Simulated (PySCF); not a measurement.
**PBE/STO-6G run of PF3 (SMILES FP(F)F)**

What is the vertical singlet–triplet gap of PF3 at PBE/STO-6G? 

The results are computed with PySCF 2.14.0.

32 further runs of the same task are left out: 15 that didn't finish, 17 set aside as unsound or not needed.

**Experimental background.**

These values describe the free PF₃ molecule in the gas phase, a pyramidal symmetric top, and all come from reference works. The rotational constant for the axes perpendicular to the symmetry axis (A = B) is 7819.9 MHz, compiled from rotational spectroscopy [5]. Another compilation gives 0.260847 cm⁻¹ [4], which on conversion agrees to about 0.1 MHz.

All four fundamentals appear in two compilations each. The symmetric stretch ν₁ (A₁) is put at 893.2 cm⁻¹ [2] and 892 cm⁻¹ [3], and the symmetric bend ν₂ (A₁) at 486.5 cm⁻¹ [2] and 487 cm⁻¹ [3]. The degenerate stretch ν₃ (E) is put at 858.4 cm⁻¹ [2] and 860 cm⁻¹ [1], and the degenerate bend ν₄ (E) at 345.6 cm⁻¹ [2] and 344 cm⁻¹ [1]. Within each pair the difference is below 2 cm⁻¹. Because these are observed fundamentals, harmonic wavenumbers calculated for the static molecule should lie higher, by roughly 10 cm⁻¹ for the stretches.

The dipole moment is given as 1.03 D [9] and 1.0 D [7]. For the geometry, one work gives a P–F length of 157 pm and an F–P–F angle of 97.7° [6]. Another gives a length of 1.56 Å, from gas electron diffraction or microwave work [8].

The first ionisation energy is 12.30 eV [13]. This matches the vertical energy usually reported for PF₃; the adiabatic energy is lower. The electron affinity is given as −1 eV [13], the negative sign meaning that the anion lies above the neutral molecule and a free electron.

The enthalpy of formation is less settled. The standard value for the gas is given as −958.4 kJ/mol [10], whereas other compilations have about −919 kJ/mol. A value of −944.8 kJ/mol, derived from the reaction of CaF₂ with PCl₃ [12], is 13.6 kJ/mol less negative than the first. An older value for the ideal gas, formed from the elements at 0 K, is −224.0 ± 0.9 kcal/mol [11]. Any comparison must use the same reference form of phosphorus, since red phosphorus lies below white by roughly 18 kJ/mol per mole of atoms.

Three geometric values are doubtful. A P–F length of 1.54 Å [7] is an old value and is short against the usual 1.57 Å. The accompanying F–P–F angle of 104° [7] is also old and is clearly too wide, the usual angle being about 97.8°. An angle of 96.9°, from gas electron diffraction or microwave work [8], is much closer but still slightly low, and later gas-phase work favours the larger angle.

Sources

[1] a printed reference work, on vibrational frequencies and rotational constants of small molecules
[2] a printed reference work, on vibrational frequencies of pyramidal inorganic molecules and ions
[3] a printed reference work, on rotational constants, vibrational frequencies and rotation barriers of molecules
[4] a printed reference work, on rotational constants and geometries of four-atomic molecules
[5] a printed reference work, on rotational energy levels of symmetric rotor molecules
[6] a printed reference work, on bonding and geometry of period 3 fluorides
[7] a printed reference work, on dipole moments and bond data of small molecules
[8] a printed reference work, on shapes of AB3 molecules and bond angles
[9] a printed reference work, on dielectric and dipole properties of inorganic substances
[10] a printed reference work, on standard thermodynamic properties of inorganic substances
[11] a printed reference work, on enthalpies of formation of small gas molecules
[12] a printed reference work, on thermochemistry and electrode potentials of phosphorus compounds
[13] a printed reference work, on absolute electronegativity and hardness of atoms and ligands

The runs below aren't set against these values.

### 1 Starting point

PF3 has 4 atoms, charge 0, and is taken as a singlet. As SMILES, `FP(F)F`. The coordinates come from a GFN2-xTB relaxation.

Bond lengths: P1–F2 1.597 Å, P1–F3 1.598 Å, P1–F4 1.598 Å. Angles: F2–P1–F3 94.0°, F2–P1–F4 93.9°, F3–P1–F4 94.0°.

### 2 A single-point energy at PBE/STO-6G

Contents of job.py:

```python
from pyscf import gto, dft

system = gto.M(
    atom='P -0.004630 0.005090 0.642290; F 1.349610 -0.029560 -0.203150; F -0.648490 1.180250 -0.228190; F -0.696500 -1.155780 -0.210950',
    verbose=4,
    basis='sto-6g',
    charge=0,
    max_memory=1860,
    spin=0,
)

mf = dft.RKS(system)
mf.xc = 'pbe'
mf.grids.level = 5
mf.conv_tol = 1e-10
mf.kernel()
if not mf.converged:
    mf = mf.newton().run(mf.mo_coeff, mf.mo_occ)

e_tot = mf.e_tot
print('Final energy', e_tot)
```

On the command line:

```
$ OMP_NUM_THREADS=1 python job.py
```

What it wrote:

```text
PySCF version 2.14.0

[INPUT] num. atoms = 4
[INPUT] num. electrons = 42
[INPUT] charge = 0
[INPUT] spin (= nelec alpha-beta = 2S) = 0
[INPUT] symmetry False subgroup None
[INPUT] Mole.unit = angstrom
[INPUT] Symbol           X                Y                Z      unit          X                Y                Z       unit  Magmom
[INPUT]  1 P     -0.004630000000   0.005090000000   0.642290000000 AA   -0.008749431957   0.009618705974   1.213752192547 Bohr   0.0
[INPUT]  2 F      1.349610000000  -0.029560000000  -0.203150000000 AA    2.550393274974  -0.055860304242  -0.383897862205 Bohr   0.0
[INPUT]  3 F     -0.648490000000   1.180250000000  -0.228190000000 AA   -1.225468494519   2.230349258518  -0.431216604365 Bohr   0.0
[INPUT]  4 F     -0.696500000000  -1.155780000000  -0.210950000000 AA   -1.316194245760  -2.184107660250  -0.398637725977 Bohr   0.0

nuclear repulsion = 189.190298308544
number of shells = 14
number of NR pGTOs = 144
number of NR cGTOs = 24
basis = sto-6g
ecp = {}

******** <class 'pyscf.dft.rks.RKS'> ********
method = RKS
initial guess = minao
damping factor = 0
level_shift factor = 0
DIIS = <class 'pyscf.scf.diis.CDIIS'>
diis_start_cycle = 1
diis_space = 8
diis_damp = 0
SCF conv_tol = 1e-10
SCF conv_tol_grad = None
SCF max_cycles = 50
direct_scf = True
direct_scf_tol = 1e-13
XC library pyscf.dft.libxc version 7.0.0
    S. Lehtola, C. Steigemann, M. J.T. Oliveira, and M. A.L. Marques.,  SoftwareX 7, 1–5 (2018)
XC functionals = pbe
    J. P. Perdew, K. Burke, and M. Ernzerhof.,  Phys. Rev. Lett. 77, 3865 (1996)
    J. P. Perdew, K. Burke, and M. Ernzerhof.,  Phys. Rev. Lett. 78, 1396 (1997)
    J. P. Perdew, K. Burke, and M. Ernzerhof.,  Phys. Rev. Lett. 77, 3865 (1996)
    J. P. Perdew, K. Burke, and M. Ernzerhof.,  Phys. Rev. Lett. 78, 1396 (1997)
radial grids:
    Treutler-Ahlrichs [JCP 102, 346 (1995); DOI:10.1063/1.469408] (M4) radial grids

becke partition: Becke, JCP 88, 2547 (1988); DOI:10.1063/1.454033
pruning grids: <function nwchem_prune>
grids dens level: 5
symmetrized grids: False
atomic radii adjust function: <function treutler_atomic_radii_adjust>
small_rho_cutoff = 0
Set gradient conv threshold to 1e-05
Initial guess from minao.
tot grids = 175224
init E= -638.08289281077
  HOMO = -0.310201968814536  LUMO = 0.0354809258253287  gap/eV = 9.40651
cycle= 1 E= -637.436776876565  delta_E= 0.646  |g|= 0.679  |ddm|= 2.66
  HOMO = -0.00884062836730992  LUMO = 0.172627949373516  gap/eV = 4.93801
cycle= 2 E= -637.218540898785  delta_E= 0.218  |g|= 1.03  |ddm|= 2.67
  HOMO = -0.0860358621963138  LUMO = 0.188485533261821  gap/eV = 7.47011
cycle= 3 E= -637.638519390139  delta_E= -0.42  |g|= 0.0108  |ddm|= 1.64
  HOMO = -0.089722334425239  LUMO = 0.183197447439329  gap/eV = 7.42653
cycle= 4 E= -637.638561107096  delta_E= -4.17e-05  |g|= 0.00575  |ddm|= 0.0285
  HOMO = -0.0898170170949347  LUMO = 0.183037751493344  gap/eV = 7.42476
cycle= 5 E= -637.638569851515  delta_E= -8.74e-06  |g|= 0.00341  |ddm|= 0.015
  HOMO = -0.089891329396752  LUMO = 0.183118158015431  gap/eV = 7.42897
cycle= 6 E= -637.638574595418  delta_E= -4.74e-06  |g|= 7.55e-05  |ddm|= 0.00585
  HOMO = -0.0898962903003831  LUMO = 0.183120551236008  gap/eV = 7.42917
cycle= 7 E= -637.638574597609  delta_E= -2.19e-09  |g|= 1.01e-05  |ddm|= 0.000107
  HOMO = -0.089896409653899  LUMO = 0.183121199798727  gap/eV = 7.42919
cycle= 8 E= -637.638574597629  delta_E= -2e-11  |g|= 7.14e-06  |ddm|= 2.29e-05
  HOMO = -0.0898966296499623  LUMO = 0.183121414364769  gap/eV = 7.42920
Extra cycle  E= -637.638574597557  delta_E= 7.14e-11  |g|= 1.5e-05  |ddm|= 3.78e-05
converged SCF energy = -637.638574597557
Final energy -637.6385745975574
```

Run time: 3.6 s. Hardware: 1 thread of Arm Neoverse V2, shared host; peak memory 0.22 GiB.

### 3 The triplet, same level

Contents of mol.xyz:

```xyz
4

P     -0.004630     0.005090     0.642290
F      1.349610    -0.029560    -0.203150
F     -0.648490     1.180250    -0.228190
F     -0.696500    -1.155780    -0.210950
```

Contents of calc.py:

```python
from pyscf import gto, dft

mol = gto.M(
    atom='mol.xyz',
    basis='sto-6g',
    max_memory=1860,
    spin=2,
    verbose=4,
)

ks = dft.UKS(mol, xc='pbe')
ks.grids.level = 5
ks.conv_tol = 1e-10
ks.kernel()
if not ks.converged:
    ks = ks.newton().run(ks.mo_coeff, ks.mo_occ)

energy = ks.e_tot
print(f'total energy: {energy:.8f} hartree')
```

On the command line:

```
$ OMP_NUM_THREADS=1 python calc.py
```

What it wrote:

```text
PySCF version 2.14.0

[INPUT] num. atoms = 4
[INPUT] num. electrons = 42
[INPUT] charge = 0
[INPUT] spin (= nelec alpha-beta = 2S) = 2
[INPUT] symmetry False subgroup None
[INPUT] Mole.unit = angstrom
[INPUT] Symbol           X                Y                Z      unit          X                Y                Z       unit  Magmom
[INPUT]  1 P     -0.004630000000   0.005090000000   0.642290000000 AA   -0.008749431957   0.009618705974   1.213752192547 Bohr   0.0
[INPUT]  2 F      1.349610000000  -0.029560000000  -0.203150000000 AA    2.550393274974  -0.055860304242  -0.383897862205 Bohr   0.0
[INPUT]  3 F     -0.648490000000   1.180250000000  -0.228190000000 AA   -1.225468494519   2.230349258518  -0.431216604365 Bohr   0.0
[INPUT]  4 F     -0.696500000000  -1.155780000000  -0.210950000000 AA   -1.316194245760  -2.184107660250  -0.398637725977 Bohr   0.0

nuclear repulsion = 189.190298308544
number of shells = 14
number of NR pGTOs = 144
number of NR cGTOs = 24
basis = sto-6g
ecp = {}

******** <class 'pyscf.dft.uks.UKS'> ********
method = UKS
initial guess = minao
damping factor = 0
level_shift factor = 0
DIIS = <class 'pyscf.scf.diis.CDIIS'>
diis_start_cycle = 1
diis_space = 8
diis_damp = 0
SCF conv_tol = 1e-10
SCF conv_tol_grad = None
SCF max_cycles = 50
direct_scf = True
direct_scf_tol = 1e-13
number electrons alpha = 22  beta = 20
XC library pyscf.dft.libxc version 7.0.0
    S. Lehtola, C. Steigemann, M. J.T. Oliveira, and M. A.L. Marques.,  SoftwareX 7, 1–5 (2018)
XC functionals = pbe
    J. P. Perdew, K. Burke, and M. Ernzerhof.,  Phys. Rev. Lett. 77, 3865 (1996)
    J. P. Perdew, K. Burke, and M. Ernzerhof.,  Phys. Rev. Lett. 78, 1396 (1997)
    J. P. Perdew, K. Burke, and M. Ernzerhof.,  Phys. Rev. Lett. 77, 3865 (1996)
    J. P. Perdew, K. Burke, and M. Ernzerhof.,  Phys. Rev. Lett. 78, 1396 (1997)
radial grids:
    Treutler-Ahlrichs [JCP 102, 346 (1995); DOI:10.1063/1.469408] (M4) radial grids

becke partition: Becke, JCP 88, 2547 (1988); DOI:10.1063/1.454033
pruning grids: <function nwchem_prune>
grids dens level: 5
symmetrized grids: False
atomic radii adjust function: <function treutler_atomic_radii_adjust>
small_rho_cutoff = 0
Set gradient conv threshold to 1e-05
tot grids = 175224
init E= -638.08289281077

[... the frontier-level lines of each cycle are left out ...]



cycle= 1 E= -637.172966261673  delta_E= 0.91  |g|= 0.454  |ddm|= 2.35


cycle= 2 E= -636.543254045262  delta_E= 0.63  |g|= 1.01  |ddm|= 3.13


cycle= 3 E= -636.875123117965  delta_E= -0.332  |g|= 0.762  |ddm|= 2.89


cycle= 4 E= -637.257099578034  delta_E= -0.382  |g|= 0.355  |ddm|= 2.73


cycle= 5 E= -637.289729098374  delta_E= -0.0326  |g|= 0.306  |ddm|= 2.38


cycle= 6 E= -637.36085440139  delta_E= -0.0711  |g|= 0.136  |ddm|=  2.4


cycle= 7 E= -637.365103030578  delta_E= -0.00425  |g|= 0.109  |ddm|= 2.56


cycle= 8 E= -637.373946564431  delta_E= -0.00884  |g|= 0.0563  |ddm|= 2.33


cycle= 9 E= -637.372193196301  delta_E= 0.00175  |g|= 0.0663  |ddm|=  2.1


cycle= 10 E= -637.3747790601  delta_E= -0.00259  |g|= 0.0471  |ddm|= 2.45


cycle= 11 E= -637.375708824639  delta_E= -0.00093  |g|= 0.0376  |ddm|= 0.962


cycle= 12 E= -637.376416218174  delta_E= -0.000707  |g|= 0.0279  |ddm|= 0.0479


cycle= 13 E= -637.377184139216  delta_E= -0.000768  |g|= 0.0119  |ddm|= 0.0929


cycle= 14 E= -637.377329636095  delta_E= -0.000145  |g|= 0.00194  |ddm|= 0.05


cycle= 15 E= -637.377309365524  delta_E= 2.03e-05  |g|= 0.00487  |ddm|= 0.0765


cycle= 16 E= -637.377310748122  delta_E= -1.38e-06  |g|= 0.00473  |ddm|= 0.0124


cycle= 17 E= -637.377307945555  delta_E= 2.8e-06  |g|= 0.00496  |ddm|= 0.00649


cycle= 18 E= -637.377333408878  delta_E= -2.55e-05  |g|= 0.00158  |ddm|= 0.0916


cycle= 19 E= -637.377335119348  delta_E= -1.71e-06  |g|= 0.00103  |ddm|= 0.0225


cycle= 20 E= -637.377336319406  delta_E= -1.2e-06  |g|= 7.19e-05  |ddm|= 0.0244


cycle= 21 E= -637.37733632518  delta_E= -5.77e-09  |g|= 1.95e-05  |ddm|= 0.00158


cycle= 22 E= -637.377336324749  delta_E= 4.31e-10  |g|= 2.79e-05  |ddm|= 0.000148


cycle= 23 E= -637.377336325629  delta_E= -8.8e-10  |g|= 8.26e-07  |ddm|= 0.00051


cycle= 24 E= -637.37733632563  delta_E= -9.09e-13  |g|= 4.26e-07  |ddm|= 3.31e-05


Extra cycle  E= -637.377336325537  delta_E= 9.32e-11  |g|= 9.28e-06  |ddm|= 0.000185
converged SCF energy = -637.377336325537  <S^2> = 2.000973  2S+1 = 3.0006486
total energy: -637.37733633 hartree
```

Wall time 11 s (1 thread of Arm Neoverse V2, shared host); peak memory 0.23 GiB.

### 4 Results

At PBE/STO-6G:

```
                                        quantity          value
                           singlet: total energy  -637.63857 Eh
                          singlet: dipole moment         0.86 D
                            singlet: HOMO energy       -2.45 eV
                            singlet: LUMO energy        4.98 eV
                          singlet: HOMO–LUMO gap        7.43 eV
                           triplet: total energy  -637.37734 Eh
                          triplet: dipole moment         0.70 D
                                   triplet: ⟨S²⟩          2.001
vertical energy of the triplet above the singlet       7.109 eV
```

In words: At this shape the triplet lies 7.11 eV (686 kJ/mol) above the singlet. In a minimal basis such a difference can be off by several eV, whatever the method.
